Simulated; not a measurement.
# AlNi3 (Pm-3m): from the listed cell to zero pressure, part 2 of 2

Where does the pressure of AlNi3 (Pm-3m) vanish?

DFT PBE, scalar-relativistic, plane waves, PAW. Earlier steps stand in the parts before.

## Step 3: Next volume, run 2

File input.yaml:

```yaml
crystal:
  lattice:
    - [3.579324234, 0.0, 0.0]
    - [0.0, 3.579324234, 0.0]
    - [0.0, 0.0, 3.579324234]
  atoms:
    - { symbol: Al, position: [0.0, 0.0, 0.0] }
    - { symbol: Ni, position: [0.0, 0.5, 0.5], spin: 0.3 }
    - { symbol: Ni, position: [0.5, 0.0, 0.5], spin: 0.3 }
    - { symbol: Ni, position: [0.5, 0.5, 0.0], spin: 0.3 }
basis:
  ecutwfc: 420
  ecutrho_ratio: 4
kpoints:
  mp_grid: { grid: [12, 12, 12] }
hamiltonian:
  xc: pbe
scf:
  occupations: { method: gaussian, width: 0.05 }
output:
  forces: true
  stress: true
  eigenvalues: true
  populations: true
magnetization:
  spin_polarized: true
```

Launch:

```sh
$ dft run input.yaml --threads 2 --pin off --max-ram 5120MiB --backend cpu --events-out ev --progress --plain --runs-dir out
```

The log of the run:

```text
Warning: RAYON_NUM_THREADS=2 ignored (pool sized by the plan → 2); use --threads N
Engine: dft, x86_64-unknown-linux-gnu
Pseudopotentials: kind: paw
Pseudopotential: Al, paw, valence charge 3, recommended cutoff 420 eV (normal), Al.paw
Pseudopotential: Ni, paw, valence charge 18, recommended cutoff 420 eV (normal), Ni.paw
Functional definition: PBE
  parameter kappa = 0.804
  parameter beta = 0.06672455060314922
  exchange = pbe_x(kappa = kappa, mu = beta*pi^2/3)
  correlation = pbe_c(beta = beta)
Crystal: 4 atoms, lattice volume = 45.857 Å³
Basis set: ecut = 420 eV, 895 PW (Γ), exchange–correlation on 48×48×48 points (8 copies of the dense FFT grid, shifted against one another)
Bands: 35, of which v1, the nominal top of the filled ones, is band 29 counted from 1 (28 counted from 0)
Symmetry: 48 space group operations
Space group: Pm-3m (ITA 221), of the structure as read, at distance tolerance 3.6e-5 Å
Magnetic group: BNS 221.92 (UNI 1594), of the structure as read, at distance tolerance 3.6e-5 Å
k-points: 84 of 1728
Non-local potential: Al, projectors of the file, l = 0: 2, l = 1: 2, l = 2: 1
Non-local potential: Ni, projectors of the file, l = 0: 3, l = 1: 2, l = 2: 3, l = 3: 1
PAW form: soft (Blöchl's): semilocal exchange-correlation on the pseudo side does not see the compensation charge
PAW one-centre angular grid: Al, 110 points (default); XC on 64 Gauss nodes
PAW one-centre angular grid: Ni, 590 points (default); XC on 64 Gauss nodes
Initial density: superposition of atomic densities (chi_scale 0.1, normalization cell)
Starting moments: Σ|m| = 0.9 μB on 3 of 4 sites
Initial wavefunctions: pseudopotential atomic-orbital guess
Functional: x = pbe(κ = 0.804, μ = 0.2195149727645171), c = pbe(β = 0.06672455060314922)
iter 1 solved again at ethr=2.56e-3 eV; its pass at ethr=3.10e-3 eV (dr2=1.46e0 eV) is discarded
SCF iter   1: F=—  HF=-18055.423450 eV  |F-HF|=—  |Δ(HF+E_count)|=         —  Δρ=4.69e-2 (↑3.09e-2 ↓4.69e-2)  dr2=1.46e0  dr2_m=3.29e-2  M=0.835 μB ∫|m|=0.978 μB  β_m=0.30  ethr=2.56e-3  ⟨swp⟩=1.1  Hψ=27314  notcnv=0
Mixer restart at iter 1: flushing history
preconditioner: auto → Kerker (q_TF=auto, 2.829 Å⁻¹)  [metal: Δε(μ)=0.003 eV  Ē_g=6.855 eV  σ=0.050 eV  W_gap=0.03  n_scr=18 (ndim 8)  ℏωp=31.5 eV  f_vac=0.000  D(μ)=3.81/eV (n_scr^D=32)]
spin=Collinear: Kerker preconditioning applied to the charge; magnetization (m = ρ↑ − ρ↓) channel mixes plain (no charge-response kernel on spin).
SCF iter   2: F=—  HF=-18055.287889 eV  |F-HF|=—  |Δ(HF+E_count)|=   1.36e-1  Δρ=2.63e-2 (↑2.63e-2 ↓1.86e-2)  dr2=4.15e-1  dr2_m=6.30e-2  M=0.962 μB ∫|m|=1.120 μB  β_m=0.29  ethr=2.56e-3  ⟨swp⟩=2.0  Hψ=9172  notcnv=0
SCF iter   3: F=—  HF=-18056.275276 eV  |F-HF|=—  |Δ(HF+E_count)|=   9.87e-1  Δρ=2.13e-2 (↑2.13e-2 ↓1.50e-2)  dr2=3.98e-1  dr2_m=2.97e-2  M=0.932 μB ∫|m|=1.096 μB  β_m=0.39  ethr=7.29e-4  ⟨swp⟩=2.0  Hψ=8035  notcnv=0  defer=253
SCF iter   4: F=—  HF=-18057.615337 eV  |F-HF|=—  |Δ(HF+E_count)|=    1.34e0  Δρ=1.76e-2 (↑1.76e-2 ↓1.41e-2)  dr2=4.32e-1  dr2_m=5.05e-3  M=0.871 μB ∫|m|=1.037 μB  β_m=0.41  ethr=6.98e-4  ⟨swp⟩=2.7  Hψ=9032  notcnv=0  defer=253
SCF iter   5: F=—  HF=-18058.157968 eV  |F-HF|=—  |Δ(HF+E_count)|=   5.43e-1  Δρ=8.81e-3 (↑5.58e-3 ↓8.81e-3)  dr2=6.45e-2  dr2_m=1.08e-2  M=0.859 μB ∫|m|=1.025 μB  β_m=0.63  ethr=6.98e-4  ⟨swp⟩=2.7  Hψ=9984  notcnv=0  defer=250
SCF iter   6: F=—  HF=-18058.369637 eV  |F-HF|=—  |Δ(HF+E_count)|=   2.12e-1  Δρ=6.20e-3 (↑6.20e-3 ↓3.62e-3)  dr2=1.97e-2  dr2_m=1.02e-3  M=0.736 μB ∫|m|=0.936 μB  β_m=0.82  ethr=1.13e-4  ⟨swp⟩=3.3  Hψ=11017  notcnv=0  defer=256
SCF iter   7: F=—  HF=-18058.390256 eV  |F-HF|=—  |Δ(HF+E_count)|=   2.06e-2  Δρ=2.90e-3 (↑2.90e-3 ↓2.30e-3)  dr2=6.97e-3  dr2_m=4.96e-5  M=0.757 μB ∫|m|=0.964 μB  β_m=0.91  ethr=3.46e-5  ⟨swp⟩=2.1  Hψ=9720  notcnv=0  defer=252
SCF iter   8: F=—  HF=-18058.390604 eV  |F-HF|=—  |Δ(HF+E_count)|=   3.48e-4  Δρ=1.22e-3 (↑1.22e-3 ↓6.12e-4)  dr2=1.11e-3  dr2_m=4.36e-5  M=0.759 μB ∫|m|=0.968 μB  β_m=0.95  ethr=1.22e-5  ⟨swp⟩=2.1  Hψ=8262  notcnv=0  defer=252
SCF iter   9: F=—  HF=-18058.390923 eV  |F-HF|=—  |Δ(HF+E_count)|=   3.20e-4  Δρ=5.56e-4 (↑5.56e-4 ↓9.03e-5)  dr2=1.10e-4  dr2_m=3.17e-5  M=0.759 μB ∫|m|=0.967 μB  β_m=0.98  ethr=1.95e-6  ⟨swp⟩=2.0  Hψ=7746  notcnv=0  defer=252
SCF iter  10: F=—  HF=-18058.390914 eV  |F-HF|=—  |Δ(HF+E_count)|=   9.71e-6  Δρ=4.91e-4 (↑1.97e-4 ↓4.91e-4)  dr2=1.49e-4  dr2_m=1.01e-5  M=0.758 μB ∫|m|=0.965 μB  β_m=0.98  ethr=1.93e-7  ⟨swp⟩=2.3  Hψ=9585  notcnv=0  defer=252
SCF iter  11: F=—  HF=-18058.390925 eV  |F-HF|=—  |Δ(HF+E_count)|=   1.17e-5  Δρ=1.10e-4 (↑9.20e-5 ↓1.10e-4)  dr2=1.27e-5  dr2_m=4.23e-8  M=0.758 μB ∫|m|=0.965 μB  β_m=0.98  ethr=1.93e-7  ⟨swp⟩=2.0  Hψ=7913  notcnv=0  defer=252
SCF iter  12: F=—  HF=-18058.390939 eV  |F-HF|=—  |Δ(HF+E_count)|=   1.38e-5  Δρ=5.47e-6 (↑4.67e-6 ↓5.47e-6)  dr2=2.52e-8  dr2_m=1.91e-10  M=0.758 μB ∫|m|=0.965 μB  β_m=0.99  ethr=2.22e-8  ⟨swp⟩=2.0  Hψ=8018  notcnv=0  defer=252
SCF iter  13: F=-18058.390939 eV  HF=-18058.390939 eV  |F-HF|=2.04e-10  |Δ(HF+E_count)|=   1.34e-8  Δρ=9.02e-7 (↑5.49e-7 ↓9.02e-7)  dr2=5.36e-10  dr2_m=3.34e-11  M=0.758 μB ∫|m|=0.965 μB  ethr=4.41e-11  ⟨swp⟩=7.3  Hψ=22357  notcnv=0
SCF 1 converged in 13 iterations: F = -18058.390939 eV  dr2 = 5.36e-10
SCF converged after 13 iterations
Magnetization: 0.7580 μB (28.8790 up, 28.1210 down)
Absolute magnetization: 0.9652 μB (∫|ρ↑−ρ↓|, with the PAW one-centre terms)
Spin contamination: 0.0104 ħ² per cell (⟨S²⟩ above its minimum at these occupations)
Per-site moments (μB) at R_I (Å): [(-0.01814630939239928, 1.0440228306447825), (0.2828091819615154, 1.0440228306447825), (0.28280918196151533, 1.0440228306447825), (0.2828091819615152, 1.0440228306447825)]
Free energy (F): -18058.390939 eV
Harris-Foulkes:  -18058.390939 eV  (|F-HF|=2.04e-10)
Internal energy: -18058.387170 eV  (E = F + TS)
E sigma→0 (E₀):  -18058.389055 eV
Entropy (-TS):   -0.003769 eV (-0.942 meV/atom)
Fermi energy:    15.541639 eV
--- Per-component energies (eV) ---
  E_band       = -949.012253
  E_kinetic    = 875.361015
  E_local      = -12082.310294  (includes V_loc(G=0)·N_el)
  E_nonlocal   = 1918.127961
  E_hartree    = 5142.208231
  E_xc         = -295.904788
  E_vxc        = -359.338982  (∫ρ·V_xc dr)
  E_paw        = -5359.559398  (= ΣΔE_a)
  E_vpaw       = -1585.267828  (= ΣTr[D̂ρ^β])
  E_aug_tail   = 0.001532  (compensation charges beyond the density's cutoff)
  E_ewald      = -8256.311430
  E_smearing   = -0.003769  (= −TS)
  E_closure    = 0.000000  (closes the sum)
  Σ components = -18058.390939   (vs F -18058.390939, Δ=0.00e0)
--- Forces (eV/Å), atoms counted from 1 ---
  atom   1  Al    -0.00000000     0.00000000     0.00000000
  atom   2  Ni     0.00000000     0.00000000    -0.00000000
  atom   3  Ni     0.00000000    -0.00000000    -0.00000000
  atom   4  Ni     0.00000000     0.00000000     0.00000000
  max |Σ_I F_I| component: 2.17e-28 eV/Å
--- Stress (GPa, compression-positive) ---
       -1.902419       0.000000       0.000000
        0.000000      -1.902419       0.000000
        0.000000       0.000000      -1.902419
  P = ⅓ Tr σ = -1.9024 GPa (-19.024 kbar)
--- Band table (eV; the first three rows and the last of 168) ---
  k-point 0 ↑: bands = ["-87.5922", "-87.5655", "-87.5655", "-48.0347", "-48.0347", "-48.0347", "-47.9621", "-47.9621", "-47.9621", "-47.9108", "-47.9108", "-47.9108", "5.6286", "11.2754", "11.9371", "11.9371", "12.2737", "12.2737", "12.2737", "14.1655", "14.1655", "14.1655", "14.9677", "14.9677", "15.2580", "15.4196", "15.4196", "15.4196", "16.3499", "16.3499", "16.3499", "21.9453", "21.9453", "22.6196", "27.5622"]
  k-point 1 ↑: bands = ["-87.5918", "-87.5659", "-87.5655", "-48.0335", "-48.0335", "-48.0327", "-47.9625", "-47.9625", "-47.9622", "-47.9129", "-47.9117", "-47.9117", "5.7125", "11.3008", "11.8858", "11.9897", "12.2874", "12.2874", "12.2929", "14.1179", "14.1179", "14.1446", "14.9196", "14.9688", "15.2205", "15.2205", "15.2278", "15.4197", "15.9966", "16.6583", "16.6583", "21.9420", "22.2041", "22.9325", "27.1611"]
  k-point 2 ↑: bands = ["-87.5906", "-87.5670", "-87.5655", "-48.0301", "-48.0301", "-48.0269", "-47.9634", "-47.9634", "-47.9625", "-47.9193", "-47.9141", "-47.9141", "5.9624", "11.3173", "11.7500", "12.1418", "12.3270", "12.3270", "12.3478", "13.9870", "13.9870", "14.0850", "14.7466", "14.9139", "14.9139", "14.9682", "15.1413", "15.3138", "15.4199", "17.2871", "17.2871", "21.9322", "22.4016", "24.1106", "25.9826"]
  k-point 83 ↓: bands = ["-87.2166", "-87.2166", "-87.2166", "-47.7053", "-47.7053", "-47.7053", "-47.6680", "-47.5983", "-47.5983", "-47.5983", "-47.5096", "-47.5096", "9.9945", "11.8265", "11.8265", "11.8265", "13.4556", "13.4556", "13.4556", "13.7946", "13.7946", "13.7946", "14.4078", "14.4078", "14.4078", "14.6765", "14.6765", "15.2854", "15.6611", "15.6611", "15.6611", "18.9011", "19.6368", "19.6368", "19.6368"]
--- Löwdin populations: 4 sites ---
  site symbol       q [e]    m [muB]
     0     Al      3.5622    -0.0486
     1     Ni     17.6217     0.2794
     2     Ni     17.6217     0.2794
     3     Ni     17.6217     0.2794
  spilling = 0.010050 (of n_electrons = 57.000000)
```

Run time: 18 s. Hardware: 2 threads of Intel Xeon at 2.70GHz, shared host; peak memory 0.54 GiB.

This gives: volume 11.464 Å³/atom, pressure -1.90 GPa, a metal on this mesh, moments in the atoms' spheres Ni 0.28 μB.

## Step 4: Volume adjusted, run 3

File input.yaml:

```yaml
crystal:
  lattice:
    - [3.5665892017, 0.0, 0.0]
    - [0.0, 3.5665892017, 0.0]
    - [0.0, 0.0, 3.5665892017]
  atoms:
    - { symbol: Al, position: [0.0, 0.0, 0.0] }
    - { symbol: Ni, position: [0.0, 0.5, 0.5], spin: 0.31 }
    - { symbol: Ni, position: [0.5, 0.0, 0.5], spin: 0.31 }
    - { symbol: Ni, position: [0.5, 0.5, 0.0], spin: 0.31 }
basis:
  ecutwfc: 420
  ecutrho_ratio: 4
kpoints:
  mp_grid: { grid: [12, 12, 12] }
hamiltonian:
  xc: pbe
scf:
  occupations: { method: gaussian, width: 0.05 }
output:
  forces: true
  stress: true
  eigenvalues: true
  populations: true
magnetization:
  spin_polarized: true
```

Launch:

```sh
$ dft run input.yaml --threads 2 --pin off --max-ram 5120MiB --backend cpu --events-out ev --progress --plain --runs-dir out
```

The log of the run:

```text
Warning: RAYON_NUM_THREADS=2 ignored (pool sized by the plan → 2); use --threads N
[... 9 set-up lines as earlier in the session ...]
Crystal: 4 atoms, lattice volume = 45.369 Å³
Basis set: ecut = 420 eV, 895 PW (Γ), exchange–correlation on 48×48×48 points (8 copies of the dense FFT grid, shifted against one another)
Bands: 35, of which v1, the nominal top of the filled ones, is band 29 counted from 1 (28 counted from 0)
[... 2 set-up lines as earlier in the session ...]
Magnetic group: BNS 221.92 (UNI 1594), of the structure as read, at distance tolerance 3.6e-5 Å
k-points: 84 of 1728
[... 6 set-up lines as earlier in the session ...]
Starting moments: Σ|m| = 0.93 μB on 3 of 4 sites
[... 2 set-up lines as earlier in the session ...]
iter 1 solved again at ethr=2.77e-3 eV; its pass at ethr=3.10e-3 eV (dr2=1.58e0 eV) is discarded
SCF iter   1: F=—  HF=-18055.435518 eV  |F-HF|=—  |Δ(HF+E_count)|=         —  Δρ=4.63e-2 (↑3.51e-2 ↓4.63e-2)  dr2=1.58e0  dr2_m=2.14e-2  M=0.798 μB ∫|m|=0.942 μB  β_m=0.30  ethr=2.77e-3  ⟨swp⟩=1.0  Hψ=27250  notcnv=0
Mixer restart at iter 1: flushing history
preconditioner: auto → Kerker (q_TF=auto, 2.834 Å⁻¹)  [metal: Δε(μ)=0.010 eV  Ē_g=6.928 eV  σ=0.050 eV  W_gap=0.11  n_scr=18 (ndim 8)  ℏωp=31.7 eV  f_vac=0.000  D(μ)=3.86/eV (n_scr^D=32)]
spin=Collinear: Kerker preconditioning applied to the charge; magnetization (m = ρ↑ − ρ↓) channel mixes plain (no charge-response kernel on spin).
SCF iter   2: F=—  HF=-18055.235147 eV  |F-HF|=—  |Δ(HF+E_count)|=   2.00e-1  Δρ=2.58e-2 (↑2.58e-2 ↓1.89e-2)  dr2=4.06e-1  dr2_m=5.88e-2  M=0.959 μB ∫|m|=1.115 μB  β_m=0.29  ethr=2.77e-3  ⟨swp⟩=2.0  Hψ=9173  notcnv=0
SCF iter   3: F=—  HF=-18056.221514 eV  |F-HF|=—  |Δ(HF+E_count)|=   9.86e-1  Δρ=2.11e-2 (↑2.11e-2 ↓1.53e-2)  dr2=3.89e-1  dr2_m=2.87e-2  M=0.932 μB ∫|m|=1.094 μB  β_m=0.39  ethr=7.13e-4  ⟨swp⟩=2.0  Hψ=8035  notcnv=0  defer=255
SCF iter   4: F=—  HF=-18057.584328 eV  |F-HF|=—  |Δ(HF+E_count)|=    1.36e0  Δρ=1.76e-2 (↑1.76e-2 ↓1.44e-2)  dr2=4.28e-1  dr2_m=4.77e-3  M=0.871 μB ∫|m|=1.035 μB  β_m=0.42  ethr=6.82e-4  ⟨swp⟩=2.7  Hψ=8992  notcnv=0  defer=253
SCF iter   5: F=—  HF=-18058.143878 eV  |F-HF|=—  |Δ(HF+E_count)|=   5.60e-1  Δρ=8.76e-3 (↑5.83e-3 ↓8.76e-3)  dr2=6.50e-2  dr2_m=1.13e-2  M=0.857 μB ∫|m|=1.020 μB  β_m=0.61  ethr=6.82e-4  ⟨swp⟩=2.7  Hψ=9981  notcnv=0  defer=251
SCF iter   6: F=—  HF=-18058.377452 eV  |F-HF|=—  |Δ(HF+E_count)|=   2.34e-1  Δρ=5.52e-3 (↑5.52e-3 ↓3.64e-3)  dr2=1.76e-2  dr2_m=5.62e-4  M=0.733 μB ∫|m|=0.928 μB  β_m=0.81  ethr=1.14e-4  ⟨swp⟩=3.3  Hψ=11093  notcnv=0  defer=255
SCF iter   7: F=—  HF=-18058.392891 eV  |F-HF|=—  |Δ(HF+E_count)|=   1.54e-2  Δρ=3.06e-3 (↑3.06e-3 ↓2.92e-3)  dr2=8.98e-3  dr2_m=7.09e-6  M=0.752 μB ∫|m|=0.955 μB  β_m=0.90  ethr=3.08e-5  ⟨swp⟩=2.9  Hψ=10310  notcnv=0  defer=249
SCF iter   8: F=—  HF=-18058.393515 eV  |F-HF|=—  |Δ(HF+E_count)|=   6.23e-4  Δρ=1.14e-3 (↑1.14e-3 ↓7.16e-4)  dr2=1.12e-3  dr2_m=2.10e-5  M=0.754 μB ∫|m|=0.960 μB  β_m=0.95  ethr=1.58e-5  ⟨swp⟩=2.0  Hψ=8569  notcnv=0  defer=249
SCF iter   9: F=—  HF=-18058.393848 eV  |F-HF|=—  |Δ(HF+E_count)|=   3.34e-4  Δρ=5.43e-4 (↑5.43e-4 ↓1.36e-4)  dr2=1.41e-4  dr2_m=2.05e-5  M=0.755 μB ∫|m|=0.959 μB  β_m=0.98  ethr=1.97e-6  ⟨swp⟩=2.0  Hψ=7667  notcnv=0  defer=249
SCF iter  10: F=—  HF=-18058.393841 eV  |F-HF|=—  |Δ(HF+E_count)|=   7.37e-6  Δρ=5.26e-4 (↑2.10e-4 ↓5.26e-4)  dr2=1.68e-4  dr2_m=1.15e-5  M=0.754 μB ∫|m|=0.958 μB  β_m=0.99  ethr=2.47e-7  ⟨swp⟩=2.6  Hψ=10120  notcnv=0  defer=249
SCF iter  11: F=—  HF=-18058.393864 eV  |F-HF|=—  |Δ(HF+E_count)|=   2.34e-5  Δρ=3.72e-4 (↑1.99e-4 ↓3.72e-4)  dr2=9.91e-5  dr2_m=3.35e-6  M=0.753 μB ∫|m|=0.957 μB  β_m=0.99  ethr=2.47e-7  ⟨swp⟩=1.0  Hψ=5888  notcnv=0  defer=249
SCF iter  12: F=—  HF=-18058.393869 eV  |F-HF|=—  |Δ(HF+E_count)|=   4.12e-6  Δρ=3.14e-5 (↑1.53e-5 ↓3.14e-5)  dr2=5.67e-7  dr2_m=2.93e-8  M=0.754 μB ∫|m|=0.957 μB  β_m=0.74  ethr=1.74e-7  ⟨swp⟩=2.1  Hψ=7650  notcnv=0  defer=249
SCF iter  13: F=—  HF=-18058.393868 eV  |F-HF|=—  |Δ(HF+E_count)|=   2.64e-7  Δρ=1.31e-5 (↑2.98e-6 ↓1.31e-5)  dr2=8.91e-8  dr2_m=1.21e-8  M=0.754 μB ∫|m|=0.957 μB  β_m=0.78  ethr=9.95e-10  ⟨swp⟩=2.2  Hψ=9027  notcnv=0  defer=249
SCF iter  14: F=—  HF=-18058.393868 eV  |F-HF|=—  |Δ(HF+E_count)|=   1.04e-7  Δρ=3.13e-6 (↑5.25e-7 ↓3.13e-6)  dr2=4.14e-9  dr2_m=7.79e-10  M=0.754 μB ∫|m|=0.957 μB  β_m=0.89  ethr=1.56e-10  ⟨swp⟩=2.0  Hψ=8571  notcnv=0  defer=249
SCF iter  15: F=-18058.393868 eV  HF=-18058.393868 eV  |F-HF|=3.64e-12  |Δ(HF+E_count)|=   2.57e-9  Δρ=2.11e-7 (↑8.58e-8 ↓2.11e-7)  dr2=1.06e-11  dr2_m=7.17e-12  M=0.754 μB ∫|m|=0.957 μB  ethr=7.26e-12  ⟨swp⟩=6.8  Hψ=20696  notcnv=0
SCF 1 converged in 15 iterations: F = -18058.393868 eV  dr2 = 1.06e-11
SCF converged after 15 iterations
Magnetization: 0.7538 μB (28.8769 up, 28.1231 down)
Absolute magnetization: 0.9579 μB (∫|ρ↑−ρ↓|, with the PAW one-centre terms)
Spin contamination: 0.0100 ħ² per cell (⟨S²⟩ above its minimum at these occupations)
Per-site moments (μB) at R_I (Å): [(-0.017887922797927662, 1.040308256719374), (0.2810010369182611, 1.040308256719374), (0.2810010369182614, 1.040308256719374), (0.2810010369182618, 1.040308256719374)]
Free energy (F): -18058.393868 eV
Harris-Foulkes:  -18058.393868 eV  (|F-HF|=3.64e-12)
Internal energy: -18058.390139 eV  (E = F + TS)
E sigma→0 (E₀):  -18058.392004 eV
Entropy (-TS):   -0.003729 eV (-0.932 meV/atom)
Fermi energy:    15.750485 eV
--- Per-component energies (eV) ---
  E_band       = -938.441629
  E_kinetic    = 876.192371
  E_local      = -12034.174175  (includes V_loc(G=0)·N_el)
  E_nonlocal   = 1917.813845
  E_hartree    = 5123.153320
  E_xc         = -296.315903
  E_vxc        = -359.891028  (∫ρ·V_xc dr)
  E_paw        = -5359.269199  (= ΣΔE_a)
  E_vpaw       = -1584.690272  (= ΣTr[D̂ρ^β])
  E_aug_tail   = 0.001409  (compensation charges beyond the density's cutoff)
  E_ewald      = -8285.791806
  E_smearing   = -0.003729  (= −TS)
  E_closure    = 0.000000  (closes the sum)
  Σ components = -18058.393868   (vs F -18058.393868, Δ=0.00e0)
--- Forces (eV/Å), atoms counted from 1 ---
  atom   1  Al    -0.00000000     0.00000000     0.00000000
  atom   2  Ni     0.00000000    -0.00000000    -0.00000000
  atom   3  Ni    -0.00000000    -0.00000000    -0.00000000
  atom   4  Ni     0.00000000    -0.00000000     0.00000000
  max |Σ_I F_I| component: 8.84e-29 eV/Å
--- Stress (GPa, compression-positive) ---
       -0.002079       0.000000       0.000000
        0.000000      -0.002079       0.000000
        0.000000       0.000000      -0.002079
  P = ⅓ Tr σ = -0.0021 GPa (-0.021 kbar)
--- Band table (eV; the first three rows and the last of 168) ---
  k-point 0 ↑: bands = ["-87.3997", "-87.3716", "-87.3716", "-47.8443", "-47.8443", "-47.8443", "-47.7693", "-47.7693", "-47.7693", "-47.7151", "-47.7151", "-47.7151", "5.7648", "11.4243", "12.0938", "12.0938", "12.4364", "12.4364", "12.4364", "14.3575", "14.3575", "14.3575", "15.1725", "15.1725", "15.4686", "15.6349", "15.6349", "15.6349", "16.5597", "16.5597", "16.5597", "22.2131", "22.2131", "22.9309", "27.8614"]
  k-point 1 ↑: bands = ["-87.3993", "-87.3720", "-87.3716", "-47.8430", "-47.8430", "-47.8422", "-47.7697", "-47.7697", "-47.7694", "-47.7173", "-47.7160", "-47.7160", "5.8494", "11.4502", "12.0426", "12.1471", "12.4504", "12.4504", "12.4559", "14.3093", "14.3093", "14.3362", "15.1236", "15.1736", "15.4311", "15.4311", "15.4379", "15.6350", "16.2063", "16.8734", "16.8734", "22.2086", "22.4782", "23.2374", "27.4563"]
  k-point 2 ↑: bands = ["-87.3980", "-87.3732", "-87.3716", "-47.8394", "-47.8394", "-47.8361", "-47.7707", "-47.7707", "-47.7697", "-47.7239", "-47.7186", "-47.7186", "6.1013", "11.4696", "11.9061", "12.3011", "12.4908", "12.4908", "12.5118", "14.1769", "14.1769", "14.2755", "14.9482", "15.1190", "15.1190", "15.1731", "15.3498", "15.5211", "15.6352", "17.5096", "17.5096", "22.1956", "22.6898", "24.4025", "26.2683"]
  k-point 83 ↓: bands = ["-87.0253", "-87.0253", "-87.0253", "-47.5171", "-47.5171", "-47.5171", "-47.4807", "-47.4058", "-47.4058", "-47.4058", "-47.3156", "-47.3156", "10.1506", "11.9856", "11.9856", "11.9856", "13.6399", "13.6399", "13.6399", "13.9745", "13.9745", "13.9745", "14.5990", "14.5990", "14.5990", "14.8718", "14.8718", "15.4764", "15.8708", "15.8708", "15.8708", "19.1785", "19.8969", "19.8969", "19.8969"]
--- Löwdin populations: 4 sites ---
  site symbol       q [e]    m [muB]
     0     Al      3.5594    -0.0479
     1     Ni     17.6227     0.2776
     2     Ni     17.6227     0.2776
     3     Ni     17.6227     0.2776
  spilling = 0.010046 (of n_electrons = 57.000000)
```

Run time: 22 s. Hardware: 2 threads of Intel Xeon at 2.70GHz, shared host; peak memory 0.54 GiB.

Read off: volume 11.342 Å³/atom, pressure 0.00 GPa, a metal on this mesh, moments in the atoms' spheres Ni 0.28 μB.

## Step 5: The runs together

| run | functional | volume (Å³/atom) | pressure (GPa) | energy from the first of its functional (meV/atom) | k mesh |
| --- | --- | --- | --- | --- | --- |
| 1 | PBE | 10.932 | 7.30 | 0.0 | 12×12×12 |
| 2 | PBE | 11.464 | -1.90 | -8.3 | 12×12×12 |
| 3 | PBE | 11.342 | 0.00 | -9.0 | 12×12×12 |

## Step 6: Outcome

What follows sums up all 2 parts. Changes of volume or cell count from the first structure of part 1.

| quantity | value |
| --- | --- |
| volume | 11.342 Å³/atom |
| pressure | 0.00 GPa |
| conventional cell | a = 3.567 Å, b = 3.567 Å, c = 3.567 Å, α = 90.00°, β = 90.00°, γ = 90.00° |
| gap on the mesh | none (metal) |
| moments in the spheres | Ni 0.28 μB |

The volume went from 10.93 to 11.34 Å³/atom (+3.8 %), where 0.00 GPa is left. Only the order of the starting moments is followed; others weren't tried in this session.
